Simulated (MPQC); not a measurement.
# ROBPW91/cc-pVDZ (Cartesian functions) run of CaH (SMILES [CaH])

What is the vertical ionisation energy of CaH at ROBPW91/cc-pVDZ (Cartesian functions)? 

Program for the calculation: MPQC 2.3.1.

3 further runs of the same task are left out: 3 set aside as unsound or not needed.

**Experimental background.**

**Q: Where do the lowest electronic transitions lie?**
A: Laser-induced fluorescence on a cryogenic buffer-gas beam puts the 0-0 line to $A\,^2\Pi_{1/2}$ ($J'=1/2$) at $431.274552$ THz and that to $B\,^2\Sigma^+$ ($N'=0$) at $472.026689$ THz, each within $0.00006$ THz [1]. Both are single lines from the $N''=1$, $J''=3/2$, $F''=2$ level of $X\,^2\Sigma^+$, with the hyperfine structure of the upper states unresolved [1]. They are therefore not band origins.

**Q: What are the vibrational spacings?**
A: Differences between lines of the same experiment give $37.7718$ THz for $v=0$ to $1$ in the ground state and $36.6249$ THz for $v=1$ to $2$, both at $N=1$ [1]. The $v=0$ to $1$ spacing is $38.8393$ THz in $A\,^2\Pi_{1/2}$ and $37.3022$ THz in $B\,^2\Sigma^+$ [1]. A compiled harmonic frequency for the ground state of $^{40}\mathrm{Ca}^{1}\mathrm{H}$ is $1299\ \mathrm{cm^{-1}}$ [3]. This is the number to set beside a harmonic calculation, since anharmonicity lowers the first measured spacing by about $40\ \mathrm{cm^{-1}}$.

**Q: What is known of the geometry?**
A: The compiled equilibrium bond length, from molecular spectroscopy, is $2.0020$ Å [3]. Millimetre-wave absorption, on metal vapour reacted with hydrogen atoms, gives a compiled rotational constant $B_0 = 126.7729$ GHz for the main isotopologue [4]. $B_0$ includes zero-point motion and lies about 1% below the constant of the equilibrium structure.

**Q: What is the enthalpy of formation?**
A: Compiled values for the gas, formed from the elements, are $54.7$ kcal/mol at $298.15$ K and $55$ kcal/mol at 0 K [2].

**Q: What are the electron $g$ values?**
A: The compiled values are $g_\parallel - 2 = (13 \pm 4)\times10^{-4}$ and $g_\perp - 2 = (-34 \pm 4)\times10^{-4}$ [5]. They probably come from electron spin resonance of matrix-isolated molecules rather than of the free gas, so a small matrix shift may be included. They are counted from exactly 2, so a calculated shift from the free-electron value needs about $23\times10^{-4}$ added before comparison.

Sources

[1] "Probing the limits of optical cycling in a predissociative diatomic molecule" (2023, arXiv:2306.01184)
[2] a printed reference work, on thermochemical properties of cadmium and calcium compounds
[3] a printed reference work, on spectroscopic constants of diatomic molecules
[4] a printed reference work, on millimeter-wave rotational spectroscopy of metal-containing small molecules
[5] a printed reference work, on relativistic calculation of molecular electronic g-tensors

This is context; the session makes no direct comparison.

## 1. The structure to begin with

The species is CaH (2 atoms), meant as a doublet with charge 0. SMILES: `[CaH]`. The shape comes from GFN2-xTB, which is rough for such elements, and wasn't checked as a minimum.

Bond lengths: Ca1–H2 2.030 Å.

## 2. Energy and forces at ROBPW91/cc-pVDZ (Cartesian functions)

File job.in:

```
% emacs should use -*- KeyVal -*- mode
molecule<Molecule>: (
    symmetry = c1
    unit = angstrom
    { atoms geometry } = {
        Ca [ 0.000000 0.000000 0.000000 ]
        H  [ 0.000000 0.000000 2.029880 ]
    }
)
basis<GaussianBasisSet>: (
    name = "cc-pVDZ"
    molecule = $:molecule
    puream = no
)
mpqc: (
    checkpoint = no
    savestate = no
    restart = no
    do_energy = yes
    do_gradient = yes
    optimize = no
    mole<HSOSKS>: (
        molecule = $:molecule
        basis = $:basis
        total_charge = 0
        multiplicity = 2
        memory = 1000000000
        print_evals = yes
        maxiter = 80
        functional<StdDenFunctional>: ( name = "BPW91" )
        integrator<RadialAngularIntegrator>: ( grid = coarse )
        guess_wavefunction<ExtendedHuckelWfn>: (
            molecule = $:molecule
            total_charge = 0
            multiplicity = 2
            basis<GaussianBasisSet>: (
                name = "STO-3G"
                molecule = $:molecule
            )
        )
    )
)
```

Run with:

```
$ mpqc job.in > job.out
```

The program printed:

```text
MPQC: Massively Parallel Quantum Chemistry
                                   Version 2.3.1

  Using IntegralV3 by default for molecular integrals evaluation

  HSOSSCF::init: total charge = 0

  docc = [ 10 ]
  socc = [ 1 ]

  Molecular formula HCa

  The following keywords in "job.in" were ignored:
    mpqc:mole:guess_wavefunction:multiplicity

  MPQC options:
    matrixkit     = <ReplSCMatrixKit>
    restart       = no
    checkpoint    = no
    savestate     = no
    do_energy     = yes
    do_gradient   = yes
    optimize      = no
    write_pdb     = no
    print_mole    = yes
    print_timings = yes

  SCF::compute: energy accuracy = 1.0000000e-08

  nuclear repulsion energy =    5.2138771652

  Projecting guess wavefunction into the present basis set
      Using symmetric orthogonalization.
      n(basis):            14
      Maximum orthogonalization residual = 1.72149
      Minimum orthogonalization residual = 0.381137
      docc = [ 10]
      socc = [ 1]

      Projecting the guess density.

        The number of electrons in the guess density = 21
        Using symmetric orthogonalization.
        n(basis):            34
        Maximum orthogonalization residual = 4.34033
        Minimum orthogonalization residual = 0.00403898
        The number of electrons in the projected density = 20.8619

  Beginning iterations.  Basis is cc-pVDZ.
  WARNING: BeckeIntegrationWeight usually uses the atomic maximum
           probability radius, however this is not available for
           one of the atoms in your system. The Bragg radius will
           be used instead.
  Integrated electron density error = 0.002949540191
  iter     1 energy = -635.1934534365 delta = 2.60684e-01
  Integrated electron density error = -0.000049885498
  iter     2 energy = -676.2930677968 delta = 3.89984e-01
  Integrated electron density error = 0.005653022458
  iter     3 energy = -677.7976652509 delta = 5.05764e-01
  Integrated electron density error = 0.001622249389
  iter     4 energy = -678.0818159714 delta = 3.24827e-01
  Integrated electron density error = 0.000472168620
  iter     5 energy = -678.1204248916 delta = 4.36553e-02
  Integrated electron density error = 0.000546004515
  iter     6 energy = -678.1526880548 delta = 2.30350e-02
  Integrated electron density error = 0.000563204836
  iter     7 energy = -678.1555993472 delta = 8.01068e-03
  Integrated electron density error = 0.000562371467
  iter     8 energy = -678.1570469946 delta = 4.24881e-03
  Integrated electron density error = 0.000561602673
  iter     9 energy = -678.1575505799 delta = 2.01231e-03
  Integrated electron density error = 0.000563615571
  iter    10 energy = -678.1577961661 delta = 1.22730e-03
  [... 21 further iterations ...]
  Integrated electron density error = 0.000569456992
  iter    32 energy = -678.1580461297 delta = 1.68119e-07
  Integrated electron density error = 0.000569456954
  iter    33 energy = -678.1580461298 delta = 1.75265e-07
  Integrated electron density error = 0.000569457053
  iter    34 energy = -678.1580461298 delta = 8.37350e-08
  Integrated electron density error = 0.000569457116
  iter    35 energy = -678.1580461298 delta = 6.00294e-08
  Integrated electron density error = 0.000569457125
  iter    36 energy = -678.1580461298 delta = 5.69115e-08
  Integrated electron density error = 0.000569457165
  iter    37 energy = -678.1580461298 delta = 3.01907e-08
  Integrated electron density error = 0.000569457188
  iter    38 energy = -678.1580461298 delta = 2.47085e-08
  Integrated electron density error = 0.000569457182
  iter    39 energy = -678.1580461298 delta = 2.83770e-08
  Integrated electron density error = 0.000569457201
  iter    40 energy = -678.1580461298 delta = 1.19910e-08
  Integrated electron density error = 0.000569457213
  iter    41 energy = -678.1580461298 delta = 1.05981e-08

  A
        1 -144.38331    2.00000
        2  -15.07179    2.00000
        3  -12.27724    2.00000
        4  -12.27724    2.00000
        5  -12.27452    2.00000
        6   -1.69196    2.00000
        7   -1.01284    2.00000
        8   -1.01284    2.00000
        9   -1.00070    2.00000
       10   -0.19094    2.00000
       11   -0.10449    1.00000
       12   -0.05197    0.00000
       13   -0.05195    0.00000
       14   -0.05047    0.00000
       15   -0.05047    0.00000
       16   -0.04762    0.00000
       17   -0.03241    0.00000
       18   -0.03241    0.00000
       19    0.03475    0.00000
       20    0.06490    0.00000
       21    0.09664    0.00000
       22    0.09908    0.00000
       23    0.09908    0.00000
       24    0.10502    0.00000
       25    0.10503    0.00000
       26    0.10714    0.00000
       27    0.10714    0.00000
       28    0.18689    0.00000
       29    0.20269    0.00000
       30    0.69538    0.00000
       31    1.15510    0.00000
       32    1.34131    0.00000
       33    1.34131    0.00000
       34    1.49559    0.00000

  HOMO is    11   A =  -0.104492
  LUMO is    12   A =  -0.051969

  total scf energy = -678.1580461298

  SCF::compute: gradient accuracy = 1.0000000e-06

  Integrated electron density error = 0.000569441400
  Total Gradient:
       1  Ca   0.0000000000   0.0000000000  -0.0060957893
       2   H  -0.0000000000  -0.0000000000   0.0060957893
Value of the MolecularEnergy: -678.1580461298

  Gradient of the MolecularEnergy:
      1    0.0000000000
      2    0.0000000000
      3   -0.0060957893
      4   -0.0000000000
      5   -0.0000000000
      6    0.0060957893

  Restricted Open Shell Kohn-Sham (HSOSKS) Parameters:
    Function Parameters:
      value_accuracy    = 9.174915e-09 (1.000000e-08) (computed)
      gradient_accuracy = 9.174915e-07 (1.000000e-06) (computed)
      hessian_accuracy  = 0.000000e+00 (1.000000e-04)

    Molecule:
      Molecular formula: HCa
      molecule<Molecule>: (
        symmetry = c1
        unit = "angstrom"
        {  n atoms                        geometry                     }={
           1    Ca [    0.0000000000     0.0000000000     0.0000000000]
           2     H [    0.0000000000     0.0000000000     2.0298800000]
        }
      )
      Atomic Masses:
         39.96259    1.00783

    Electronic basis:
      GaussianBasisSet:
        nbasis = 34
        nshell = 9
        nprim  = 35
        name = "cc-pVDZ"
    SCF Parameters:
      maxiter = 80
      density_reset_frequency = 10
      level_shift = 0.250000

    HSOSSCF Parameters:
      charge = 0.0000000000
      ndocc = 10
      nsocc = 1
      docc = [ 10 ]
      socc = [ 1 ]

    Functional:
      Standard Density Functional: BPW91
      Sum of Functionals:
        +0.0000000000000000 Hartree-Fock Exchange
        +1.0000000000000000
          Object of type SlaterXFunctional
        +1.0000000000000000
          Object of type Becke88XFunctional
        +1.0000000000000000
          Object of type PW91CFunctional
    Integrator:
      RadialAngularIntegrator:
        Pruned coarse grid employed
                                CPU  Wall
mpqc:                         13.93 13.93
  calc:                       13.91 13.91
    compute gradient:          1.50  1.50
      nuc rep:                 0.00  0.00
      one electron gradient:   0.00  0.00
      overlap gradient:        0.00  0.00
      two electron gradient:   1.50  1.50
        grad:                  1.50  1.50
          integrate:           0.22  0.22
          two-body:            1.16  1.16
    vector:                   12.41 12.41
      density:                 0.00  0.00
      evals:                   0.01  0.01
      extrap:                  0.02  0.02
      fock:                   12.09 12.09
        integrate:             4.21  4.21
  input:                       0.01  0.01
```

Wall time 14 s (1 thread of Arm Neoverse V1, shared host).

## 3. The singlet cation, same level

File job.in:

```
% CaH
molecule<Molecule>: (
  symmetry = c1
  unit = angstrom
  { atoms geometry } = {
    Ca [ 0.000000 0.000000 0.000000 ]
    H  [ 0.000000 0.000000 2.029880 ]
  }
)
basis<GaussianBasisSet>: (
  name = "cc-pVDZ"
  molecule = $:molecule
  puream = no
)
mpqc: (
  checkpoint = no
  savestate = no
  restart = no
  do_energy = yes
  do_gradient = yes
  optimize = no
  mole<CLKS>: (
    molecule = $:molecule
    basis = $:basis
    total_charge = 1
    memory = 1000000000
    print_evals = yes
    maxiter = 80
    functional<StdDenFunctional>: ( name = "BPW91" )
    integrator<RadialAngularIntegrator>: ( grid = coarse )
    guess_wavefunction<ExtendedHuckelWfn>: (
      molecule = $:molecule
      total_charge = 1
      multiplicity = 1
      basis<GaussianBasisSet>: (
        name = "STO-3G"
        molecule = $:molecule
      )
    )
  )
)
```

Run with:

```
$ mpqc job.in > job.out
```

The program printed:

```text
MPQC: Massively Parallel Quantum Chemistry
                                   Version 2.3.1

  Using IntegralV3 by default for molecular integrals evaluation

  CLSCF::init: total charge = 1

  docc = [ 10 ]
  nbasis = 34

  Molecular formula HCa

  The following keywords in "job.in" were ignored:
    mpqc:mole:guess_wavefunction:multiplicity

  MPQC options:
    matrixkit     = <ReplSCMatrixKit>
    restart       = no
    checkpoint    = no
    savestate     = no
    do_energy     = yes
    do_gradient   = yes
    optimize      = no
    write_pdb     = no
    print_mole    = yes
    print_timings = yes

  SCF::compute: energy accuracy = 1.0000000e-08

  nuclear repulsion energy =    5.2138771652

  integral intermediate storage = 464741 bytes
  integral cache = 999525739 bytes
  Projecting guess wavefunction into the present basis set
      Using symmetric orthogonalization.
      n(basis):            14
      Maximum orthogonalization residual = 1.72149
      Minimum orthogonalization residual = 0.381137
      docc = [ 10]
      socc = [ 0]

      Projecting the guess density.

        The number of electrons in the guess density = 20
        Using symmetric orthogonalization.
        n(basis):            34
        Maximum orthogonalization residual = 4.34033
        Minimum orthogonalization residual = 0.00403898
        The number of electrons in the projected density = 19.8982

  Beginning iterations.  Basis is cc-pVDZ.
  WARNING: BeckeIntegrationWeight usually uses the atomic maximum
           probability radius, however this is not available for
           one of the atoms in your system. The Bragg radius will
           be used instead.
  Integrated electron density error = 0.002937466114
  iter     1 energy = -631.1935056527 delta = 2.53087e-01
  Integrated electron density error = -0.000198364441
  iter     2 energy = -676.5431657142 delta = 4.18851e-01
  Integrated electron density error = 0.002557418164
  iter     3 energy = -677.8054400183 delta = 3.68430e-01
  Integrated electron density error = 0.000094090049
  iter     4 energy = -677.4693085400 delta = 8.32988e-02
  Integrated electron density error = 0.000632405093
  iter     5 energy = -677.9277927570 delta = 6.86632e-02
  Integrated electron density error = 0.000543420182
  iter     6 energy = -677.9503721108 delta = 1.22820e-02
  Integrated electron density error = 0.000547551626
  iter     7 energy = -677.9502926800 delta = 1.46021e-03
  Integrated electron density error = 0.000535319562
  iter     8 energy = -677.9506480479 delta = 1.58142e-03
  Integrated electron density error = 0.000535388281
  iter     9 energy = -677.9506511658 delta = 1.82352e-04
  Integrated electron density error = 0.000535244616
  iter    10 energy = -677.9506515193 delta = 4.69011e-05
  Integrated electron density error = 0.000535207727
  iter    11 energy = -677.9506515268 delta = 1.13913e-05
  Integrated electron density error = 0.000535165650
  iter    12 energy = -677.9506515308 delta = 5.29693e-06
  Integrated electron density error = 0.000535165331
  iter    13 energy = -677.9506515308 delta = 5.00676e-07
  Integrated electron density error = 0.000535165371
  iter    14 energy = -677.9506515308 delta = 6.46060e-08
  Integrated electron density error = 0.000535165726
  iter    15 energy = -677.9506515307 delta = 1.39346e-06
  Integrated electron density error = 0.000535169645
  iter    16 energy = -677.9506515310 delta = 1.32565e-05
  Integrated electron density error = 0.000535161653
  iter    17 energy = -677.9506515292 delta = 3.05913e-05
  Integrated electron density error = 0.000535160256
  iter    18 energy = -677.9506515292 delta = 1.74283e-07
  Integrated electron density error = 0.000535160174
  iter    19 energy = -677.9506515292 delta = 1.21479e-08

  A
        1 -144.63167    2.00000
        2  -15.31668    2.00000
        3  -12.52192    2.00000
        4  -12.52192    2.00000
        5  -12.52087    2.00000
        6   -1.93337    2.00000
        7   -1.25382    2.00000
        8   -1.25382    2.00000
        9   -1.24002    2.00000
       10   -0.38624    2.00000
       11   -0.27967    0.00000
       12   -0.26847    0.00000
       13   -0.26847    0.00000
       14   -0.26624    0.00000
       15   -0.26624    0.00000
       16   -0.24549    0.00000
       17   -0.18438    0.00000
       18   -0.18438    0.00000
       19   -0.09185    0.00000
       20   -0.08570    0.00000
       21   -0.04866    0.00000
       22   -0.04866    0.00000
       23   -0.04510    0.00000
       24   -0.04114    0.00000
       25   -0.04114    0.00000
       26   -0.03421    0.00000
       27   -0.03421    0.00000
       28    0.02424    0.00000
       29    0.06469    0.00000
       30    0.52260    0.00000
       31    0.97931    0.00000
       32    1.14686    0.00000
       33    1.14686    0.00000
       34    1.30003    0.00000

  HOMO is    10   A =  -0.386239
  LUMO is    11   A =  -0.279668

  total scf energy = -677.9506515292

  SCF::compute: gradient accuracy = 1.0000000e-06

  Integrated electron density error = 0.000535133553
  Total Gradient:
       1  Ca  -0.0000000002  -0.0000000002  -0.0196503631
       2   H   0.0000000002   0.0000000002   0.0196503631
Value of the MolecularEnergy: -677.9506515292

  Gradient of the MolecularEnergy:
      1   -0.0000000002
      2   -0.0000000002
      3   -0.0196503631
      4    0.0000000002
      5    0.0000000002
      6    0.0196503631

  Closed Shell Kohn-Sham (CLKS) Parameters:
    Function Parameters:
      value_accuracy    = 1.034857e-09 (1.000000e-08) (computed)
      gradient_accuracy = 1.034857e-07 (1.000000e-06) (computed)
      hessian_accuracy  = 0.000000e+00 (1.000000e-04)

    Molecule:
      Molecular formula: HCa
      molecule<Molecule>: (
        symmetry = c1
        unit = "angstrom"
        {  n atoms                        geometry                     }={
           1    Ca [    0.0000000000     0.0000000000     0.0000000000]
           2     H [    0.0000000000     0.0000000000     2.0298800000]
        }
      )
      Atomic Masses:
         39.96259    1.00783

    Electronic basis:
      GaussianBasisSet:
        nbasis = 34
        nshell = 9
        nprim  = 35
        name = "cc-pVDZ"
    SCF Parameters:
      maxiter = 80
      density_reset_frequency = 10
      level_shift = 0.000000

    CLSCF Parameters:
      charge = 1.0000000000
      ndocc = 10
      docc = [ 10 ]

    Functional:
      Standard Density Functional: BPW91
      Sum of Functionals:
        +0.0000000000000000 Hartree-Fock Exchange
        +1.0000000000000000
          Object of type SlaterXFunctional
        +1.0000000000000000
          Object of type Becke88XFunctional
        +1.0000000000000000
          Object of type PW91CFunctional
    Integrator:
      RadialAngularIntegrator:
        Pruned coarse grid employed
                               CPU Wall
mpqc:                         6.72 6.72
  calc:                       6.71 6.71
    compute gradient:         1.47 1.47
      nuc rep:                0.00 0.00
      one electron gradient:  0.00 0.00
      overlap gradient:       0.00 0.00
      two electron gradient:  1.46 1.46
        grad:                 1.46 1.46
          integrate:          0.19 0.19
          two-body:           1.16 1.16
            contribution:     0.10 0.10
            setup:            1.05 1.05
    vector:                   5.24 5.24
      density:                0.00 0.00
      evals:                  0.00 0.00
      extrap:                 0.01 0.01
      fock:                   4.94 4.94
        accum:                0.00 0.00
        init pmax:            0.00 0.00
        integrate:            1.17 1.17
        local data:           0.00 0.00
        setup:                0.00 0.00
        sum:                  0.00 0.00
        symm:                 0.00 0.00
  input:                      0.01 0.01
```

Run time: 6.9 s. Hardware: 1 thread of Arm Neoverse V1, shared host.

## 4. What came out

Level: ROBPW91/cc-pVDZ (Cartesian functions).

| quantity | value |
| --- | --- |
| doublet CaH: total energy | -678.15805 Eh |
| doublet CaH: largest force on an atom | 0.313 eV/Å |
| singlet cation: total energy | -677.95065 Eh |
| singlet cation: HOMO energy | -10.51 eV |
| singlet cation: LUMO energy | -7.61 eV |
| singlet cation: HOMO–LUMO gap | 2.90 eV |
| singlet cation: largest force on an atom | 1.010 eV/Å |
| vertical ionisation energy (to the singlet cation) | 5.643 eV |

In words: The vertical ionisation energy comes to 5.64 eV (545 kJ/mol). The largest force (doublet CaH) is 0.31 eV/Å: the shape isn't a stationary point for this species at this level. Only the singlet of the ionised species was computed; a triplet could lie lower.
